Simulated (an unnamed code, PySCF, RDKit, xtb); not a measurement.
# Solving CH3Cl, step by step, part 2 of 2

Task: start from the formula CH3Cl, draw up candidate structures, narrow them down in stages, and characterise the one that lies lowest at 298.15 K.

xtb, the unnamed code and PySCF; isolated molecules.

### 13 Frequencies after a tight-binding relaxation (GFN2-xTB)

File start.xyz:

```xyz
5
c735a
C     -1.026825    -0.707247     0.813791
Cl    -0.147448     0.773164     1.318263
H     -1.486778    -0.531104    -0.166848
H     -0.314834    -1.539905     0.750634
H     -1.802018    -0.931444     1.557465
```

Run with:

```sh
$ xtb start.xyz --gfn 2 --ohess tight
```

What it wrote (excerpt; [...] marks lines left out):

```text
* xtb version 6.7.1
[...]
          :  # basis functions                  17          :
[...]
          :  # electrons                        14          :
[...]
          :  Hamiltonian                  GFN2-xTB          :
[...]
          :  net charge                          0          :
          :  unpaired electrons                  0          :
[...]
   *** convergence criteria satisfied after 10 iterations ***
[...]
   *** GEOMETRY OPTIMIZATION CONVERGED AFTER 5 ITERATIONS ***
[...]
   *** convergence criteria satisfied after 3 iterations ***
[...]
         ::                     SUMMARY                     ::
         :::::::::::::::::::::::::::::::::::::::::::::::::::::
         :: total energy              -8.210352746689 Eh    ::
         :: gradient norm              0.000059326231 Eh/a0 ::
         :: HOMO-LUMO gap              7.021931121225 eV    ::
         ::.................................................::
         :: SCC energy                -8.266687037902 Eh    ::
         :: -> isotropic ES            0.005751722786 Eh    ::
         :: -> anisotropic ES          0.000561989733 Eh    ::
         :: -> anisotropic XC          0.004114861834 Eh    ::
         :: -> dispersion             -0.001302506395 Eh    ::
         :: repulsion energy           0.056334291213 Eh    ::
         :: add. restraining           0.000000000000 Eh    ::
         :: total charge               0.000000000000 e     ::
         :::::::::::::::::::::::::::::::::::::::::::::::::::::
[...]
         7        2.0000           -0.4150818             -11.2950 (HOMO)
         8                         -0.1570332              -4.2731 (LUMO)
[...]
     #   Z          covCN         q      C6AA      α(0)
     1   6 C        3.663    -0.021    21.233     6.610
     2  17 Cl       0.888    -0.201   105.451    15.710
     3   1 H        0.925     0.074     2.041     2.234
     4   1 H        0.925     0.074     2.041     2.234
     5   1 H        0.925     0.074     2.041     2.234
[...]
          | TOTAL ENERGY               -8.210352746780 Eh   |
          | TOTAL ENTHALPY             -8.169854757370 Eh   |
          | TOTAL FREE ENERGY          -8.196459494008 Eh   |
          | GRADIENT NORM               0.000058567610 Eh/α |
[...]
```

### 14 Electronic excitations (TD-CAM-B3LYP/def2-SVPD)

An in-house driver calls PySCF's response routines at TD-CAM-B3LYP/def2-SVPD; it has no typed input.

What it wrote:

```text
coarse grid: 4576 points
cycle   1  E = -499.8613928249  dE = -4.437e-02  |g| = 1.973e-01  |ddm| = 2.180e+00
cycle   2  E = -499.8657959792  dE = -4.403e-03  |g| = 1.844e-01  |ddm| = 4.899e-01
cycle   3  E = -499.8745807032  dE = -8.785e-03  |g| = 1.929e-02  |ddm| = 2.297e-01
cycle   4  E = -499.8746796375  dE = -9.893e-05  |g| = 7.317e-03  |ddm| = 3.859e-02
cycle   5  E = -499.8746945185  dE = -1.488e-05  |g| = 1.073e-03  |ddm| = 1.251e-02
cycle   6  E = -499.8746949813  dE = -4.629e-07  |g| = 3.699e-04  |ddm| = 2.234e-03
final grid: 39072 points
cycle   7  E = -499.9289989957  dE = -7.210e-06  |g| = 2.089e-03  |ddm| = 1.634e-02
cycle   8  E = -499.9289989738  dE =  2.194e-08  |g| = 2.128e-03  |ddm| = 5.223e-03
cycle   9  E = -499.9290001096  dE = -1.136e-06  |g| = 8.113e-05  |ddm| = 2.453e-03
cycle  10  E = -499.9290001120  dE = -2.417e-09  |g| = 3.047e-05  |ddm| = 1.454e-04
cycle  11  E = -499.9290001123  dE = -3.186e-10  |g| = 3.831e-06  |ddm| = 5.660e-05
converged SCF energy = -499.9290001123

Static polarisability (au): isotropic 29.348, principal 26.153 26.154 35.736

Singlet excitations
state   eV       nm        f      main configurations
  1   7.2493    171.0   0.00420   H->L 0.55, H-1->L 0.16, H->L+1 0.16
  2   7.2493    171.0   0.00420   H-1->L 0.55, H->L 0.16, H-1->L+1 0.16
  3   8.1843    151.5   0.02027   H-1->L+1 0.44, H->L+1 0.33, H-1->L 0.12
  4   8.1843    151.5   0.02027   H->L+1 0.44, H-1->L+1 0.33, H->L 0.12
  5   9.4124    131.7   0.00358   H-1->L+2 0.34, H->L+3 0.33, H->L+2 0.16
  6   9.4126    131.7   0.00358   H->L+2 0.34, H-1->L+3 0.33, H-1->L+2 0.16
  7   9.4607    131.1   0.00000   H-1->L+3 0.47, H->L+2 0.47
  8   9.5908    129.3   0.16280   H->L+3 0.46, H-1->L+2 0.46

Triplet excitations (Tamm-Dancoff, eV): 6.5474 6.5474 7.9858
```

The roots found:

```csv
excited state,energy (eV),strength
1,7.249,0.0042
2,7.249,0.0042
3,8.184,0.0203
4,8.184,0.0203
5,9.412,0.0036
6,9.413,0.0036
7,9.461,0.0000
8,9.591,0.1628
```

### 15 NMR shieldings (GIAO PBE0/pcSseg-1)

An in-house driver calls PySCF's response routines at GIAO PBE0/pcSseg-1; it has no typed input.

What it wrote:

```text
coarse grid: 4576 points
cycle   1  E = -499.8600240472  dE = -3.987e-02  |g| = 1.688e-01  |ddm| = 1.731e+00
cycle   2  E = -499.8635530496  dE = -3.529e-03  |g| = 1.486e-01  |ddm| = 4.017e-01
cycle   3  E = -499.8688728609  dE = -5.320e-03  |g| = 2.793e-02  |ddm| = 1.810e-01
cycle   4  E = -499.8690117697  dE = -1.389e-04  |g| = 1.167e-02  |ddm| = 2.367e-02
cycle   5  E = -499.8690450235  dE = -3.325e-05  |g| = 1.388e-03  |ddm| = 8.368e-03
cycle   6  E = -499.8690454577  dE = -4.342e-07  |g| = 3.457e-04  |ddm| = 1.310e-03
final grid: 39072 points
cycle   7  E = -499.8798135473  dE = -1.067e-05  |g| = 4.899e-03  |ddm| = 9.496e-03
cycle   8  E = -499.8798119899  dE =  1.557e-06  |g| = 5.157e-03  |ddm| = 6.520e-03
cycle   9  E = -499.8798184242  dE = -6.434e-06  |g| = 7.741e-04  |ddm| = 3.703e-03
cycle  10  E = -499.8798185483  dE = -1.241e-07  |g| = 7.967e-05  |ddm| = 7.532e-04
cycle  11  E = -499.8798185499  dE = -1.588e-09  |g| = 1.308e-05  |ddm| = 1.004e-04
cycle  12  E = -499.8798185499  dE = -3.899e-11  |g| = 2.485e-06  |ddm| = 1.159e-05
converged SCF energy = -499.8798185499

GIAO shielding tensors (ppm)
atom      isotropic    diamagn.    paramagn.     s11        s22        s33       span
  0 C      151.598     246.995     -95.398    133.495    133.497    187.801     54.306
  1 Cl     932.409    1146.741    -214.332    847.157    847.164   1102.905    255.747
  2 H       28.284      28.804      -0.520     23.178     26.082     35.590     12.412
  3 H       28.284      28.622      -0.338     23.178     26.082     35.590     12.412
  4 H       28.284      27.377       0.906     23.178     26.082     35.590     12.412
```

Isotropic shieldings, averaged over atoms that the bond graph makes equivalent (absolute, not shifts):

```csv
atoms,shielding (ppm)
C1,151.6
Cl2,932.4
"H3, H4, H5",28.28
```

### 16 The cation at the same geometry (PBE0/def2-TZVPD)

File input.yaml:

```yaml
crystal:
  periodic: [false, false, false]
  atoms:
    - {symbol: C, position_ang: [-1.026825, -0.707247, 0.813791]}
    - {symbol: Cl, position_ang: [-0.147448, 0.773164, 1.318263]}
    - {symbol: H, position_ang: [-1.486778, -0.531104, -0.166848]}
    - {symbol: H, position_ang: [-0.314834, -1.539905, 0.750634]}
    - {symbol: H, position_ang: [-1.802018, -0.931444, 1.557465]}
basis:
  gaussian: {orbitals: def2-TZVPD}
total_charge: 1
magnetization: {spin_polarized: true, initial_magnetization: 1}
hamiltonian: {xc: {name: PBE0}}
```

Run with:

```sh
$ dft run input.yaml --threads 1 --pin off --max-ram 2610MiB --events-out events.jsonl --progress --plain --runs-dir runs
```

What it wrote:

```text
Warning: RAYON_NUM_THREADS=1 ignored (pool sized by the plan → 1); use --threads N
[... 2 set-up lines as earlier in the session ...]
  parameter a = 0.25
  parameter kappa = 0.804
  parameter beta = 0.06672455060314922
  exchange = (1 - a)*pbe_x(kappa = kappa, mu = beta*pi^2/3) + a*exact_x
  correlation = pbe_c(beta = beta)
635 factors; their error is unknown
mean field evaluation 1: about -13585.6018 eV, gradient 4.0e1 eV
mean field evaluation 2: about -13575.7107 eV, gradient 5.3e1 eV
mean field evaluation 4: about -13592.6603 eV, gradient 2.2e0 eV
mean field evaluation 8: about -13592.6864 eV, gradient 9.1e-2 eV
mean field evaluation 16: about -13592.7043 eV, gradient 3.1e-5 eV
mean field evaluation 32: about -13592.7043 eV, gradient 1.2e-2 eV
mean field evaluation 64: about -13592.7044 eV, gradient 7.4e-2 eV
mean field -13592.70449546 eV, -499.5226767423 hartree, gradient 1.0e-6 eV, S^2 0.754484; 5 other end points of the search recorded, 0 dependent functions left out
reference -13592.70451834 eV, -499.5226775829 hartree; 13, 12 occupied and 97, 98 virtual orbitals, 635 factors
Total energy: -13592.70451834 eV, -499.5226775829 hartree
```

Run time: 2.1 min. Hardware: 1 thread of AMD EPYC (Zen 3), shared host.

Difference from the parent: 11.24 eV.

### 17 The anion at the same geometry (PBE0/def2-TZVPD)

Changes to input.yaml since step 16:

```diff
@@ -9,5 +9,11 @@
 basis:
-  gaussian: {orbitals: def2-TZVPD}
-total_charge: 1
-magnetization: {spin_polarized: true, initial_magnetization: 1}
-hamiltonian: {xc: {name: PBE0}}
+  gaussian:
+    orbitals: def2-TZVPD
+total_charge: -1
+magnetization:
+  spin_polarized: true
+  initial_magnetization: 1
+scf:
+  lower_state_search: "off"
+hamiltonian:
+  xc: pbe0
```

Run with:

```sh
$ dft run input.yaml --threads 1 --pin off --max-ram 2610MiB --events-out events.jsonl --progress --plain --runs-dir runs
```

What it wrote (excerpt; [...] marks lines left out):

```text
Warning: RAYON_NUM_THREADS=1 ignored (pool sized by the plan → 1); use --threads N
[... 2 set-up lines as earlier in the session ...]
[...]
635 factors; their error is unknown
[...]
mean field -13602.64503301 eV, -499.8879847590 hartree, gradient 8.0e-6 eV, S^2 0.750257; 0 other end points of the search recorded, 0 dependent functions left out
reference -13602.64506538 eV, -499.8879859489 hartree; 14, 13 occupied and 96, 97 virtual orbitals, 635 factors
Total energy: -13602.64506538 eV, -499.8879859489 hartree
Checks for a lower state left out: stability, starts, cluster_reference, orbital_swaps, neighbouring_geometries, increment
```

Wall time 7.9 s (1 thread of AMD EPYC (Zen 3), shared host).

Parent less the species with the added electron: -1.30 eV. The extra electron isn't bound at this geometry, so the number measures the basis, not the molecule.

### 18 The triplet at the same geometry (PBE0/def2-TZVPD)

File input.yaml:

```yaml
basis:
  gaussian: {orbitals: def2-TZVPD}
crystal:
  periodic: [false, false, false]
  atoms:
    - {symbol: C, position_ang: [-1.026825, -0.707247, 0.813791]}
    - {symbol: Cl, position_ang: [-0.147448, 0.773164, 1.318263]}
    - {symbol: H, position_ang: [-1.486778, -0.531104, -0.166848]}
    - {symbol: H, position_ang: [-0.314834, -1.539905, 0.750634]}
    - {symbol: H, position_ang: [-1.802018, -0.931444, 1.557465]}
magnetization: {spin_polarized: true, initial_magnetization: 2}
hamiltonian: {xc: pbe0}
```

Run with:

```sh
$ dft run input.yaml --threads 1 --pin off --max-ram 2610MiB --events-out events.jsonl --progress --plain --runs-dir runs
```

What it wrote (excerpt; [...] marks lines left out):

```text
Warning: RAYON_NUM_THREADS=1 ignored (pool sized by the plan → 1); use --threads N
[... 2 set-up lines as earlier in the session ...]
[...]
635 factors; their error is unknown
[...]
mean field -13597.52153325 eV, -499.6996996159 hartree, gradient 9.4e-7 eV, S^2 2.005419; 9 other end points of the search recorded, 0 dependent functions left out
reference -13597.52157634 eV, -499.6997011994 hartree; 14, 12 occupied and 96, 98 virtual orbitals, 635 factors
Total energy: -13597.52157634 eV, -499.6997011994 hartree
```

Wall time 2.3 min (1 thread of AMD EPYC (Zen 3), shared host).

It lies 6.42 eV above the singlet.

### 19 Stability of the closed-shell solution (PBE0/def2-SVP)

File calc.py:

```python
# CCl
from pyscf import gto, dft

molecule = gto.M(
    atom='''
C     -1.026825    -0.707247     0.813791
Cl    -0.147448     0.773164     1.318263
H     -1.486778    -0.531104    -0.166848
H     -0.314834    -1.539905     0.750634
H     -1.802018    -0.931444     1.557465
''',
    basis='def2-svp',
    spin=0,
    max_memory=1860,
    verbose=3,
)

ks = dft.RKS(molecule)
ks.xc = 'pbe0'
ks = ks.density_fit(auxbasis='def2-universal-jkfit')
ks.max_cycle = 100
ks.grids.level = 3
ks.kernel()
if not ks.converged:
    ks = ks.newton().run(ks.mo_coeff, ks.mo_occ)

energy = ks.e_tot
print('Final energy', energy)
mo_i, mo_e, stable_i, stable_e = ks.stability(internal=True, external=True, return_status=True)
print('stable: internal', stable_i, 'external', stable_e)
```

Run with:

```sh
$ OMP_NUM_THREADS=1 python calc.py
```

What it wrote:

```text
converged SCF energy = -499.728523023787
Final energy -499.7285230237865
<class 'pyscf.df.df_jk.DFRKS'> wavefunction is stable in the internal stability analysis
<class 'pyscf.df.df_jk.DFRKS'> wavefunction is stable in the real -> complex stability analysis
<class 'pyscf.df.df_jk.DFRKS'> wavefunction is stable in the RHF/RKS -> UHF/UKS stability analysis
stable: internal True external True
```

### 20 What came out

The summary covers parts 1 to 2.

```
                                                        quantity                                                                   value
                                          lowest structure found                                                       CCl, singlet, C3v
                                                   next finalist                        [CH2][ClH] ‡, singlet, 91.7 kcal/mol higher in G
                       share at equilibrium, among the finalists                                                                 100.0 %
                                                          funnel  17 starts, 7 minima at GFN2-xTB, 6 screening runs, 3 relaxed, 2 ranked
harmonic wavenumbers, lowest and highest (B3LYP-D3(BJ)/def2-SVP)                                                       728 and 3174 cm⁻¹
                             rotational constants, same geometry                                                      5.173, 0.4357 cm⁻¹
                                 dipole moment (PBE0/def2-TZVPD)                                                                  1.95 D
                                   HOMO energy (PBE0/def2-TZVPD)                                                                -8.50 eV
                                   LUMO energy (PBE0/def2-TZVPD)                                                                 0.06 eV
                                 HOMO–LUMO gap (PBE0/def2-TZVPD)                                                                 8.56 eV
                      lowest excitation (TD-CAM-B3LYP/def2-SVPD)                                                     7.25 eV (f = 0.004)
             lowest triplet excitation, same level, Tamm-Dancoff                                                                 6.55 eV
                                      vertical ionisation energy                                                                11.24 eV
                                      vertical electron affinity                      -1.30 eV (unbound: the value depends on the basis)
                                   vertical triplet less singlet                                                                +6.42 eV
```

`CCl` comes out lowest. The margin of 91.7 kcal/mol over the next finalist is beyond the usual error of the last level; it says nothing of structures that weren't ranked. GFN2-xTB, HF/STO-3G, r2SCAN-D4/def2-SVP, B3LYP-D3(BJ)/def2-SVP, HF/def2-TZVPP and MP2/def2-TZVPP already put its bonding pattern lowest among the structures in one piece. A large T1 diagnostic among the finalists warns that one reference determinant may not suffice. It concerns: the finalist [CH2][ClH] ‡ (singlet). Measured dipole moment: 1.892 D (a printed reference work, data compilation); the calculated dipole moment, 1.95 D, differs by +0.06 D. 2 values of this kind are on record (1.87 to 1.892 D); this one was drawn at random. A measured adiabatic value is 11.26 eV (NIST CCCBDB values in ase.data.cccbdb_ip). The calculated vertical ionisation energy of 11.24 eV is off by -0.02 eV. 2 values of this kind are on record (11.26 to 11.29 eV); this one was taken as the lowest. Unless marked vertical, the measured value is likely adiabatic, which lies below the vertical one, so the like-for-like miss differs. Measured bands beside the harmonic value that lies nearest after scaling by 0.96 (printed unscaled): 732.842 cm⁻¹ (295 K; “High-resolution far-infrared spectroscopy and analysis of the \nu3 and \nu6 bands of chloromethane”, 2023, arxiv:2309.11877), calculated 728 cm⁻¹; 1018.07 cm⁻¹ (295 K; “High-resolution far-infrared spectroscopy and analysis of the \nu3 and \nu6 bands of chloromethane”, 2023, arxiv:2309.11877), calculated 1011 cm⁻¹. The calculated values lie -0.7 % away; anharmonicity is left out, and bands are matched by nearness alone, so a match can be wrong and a large miss can look smaller than it is. Lowest found is not proven lowest: the search is finite, and each finalist counts with one conformer.

‡ marks the bonded skeleton alone, with all bonds drawn single: no Lewis structure was assigned that passes a check against the bond lengths.
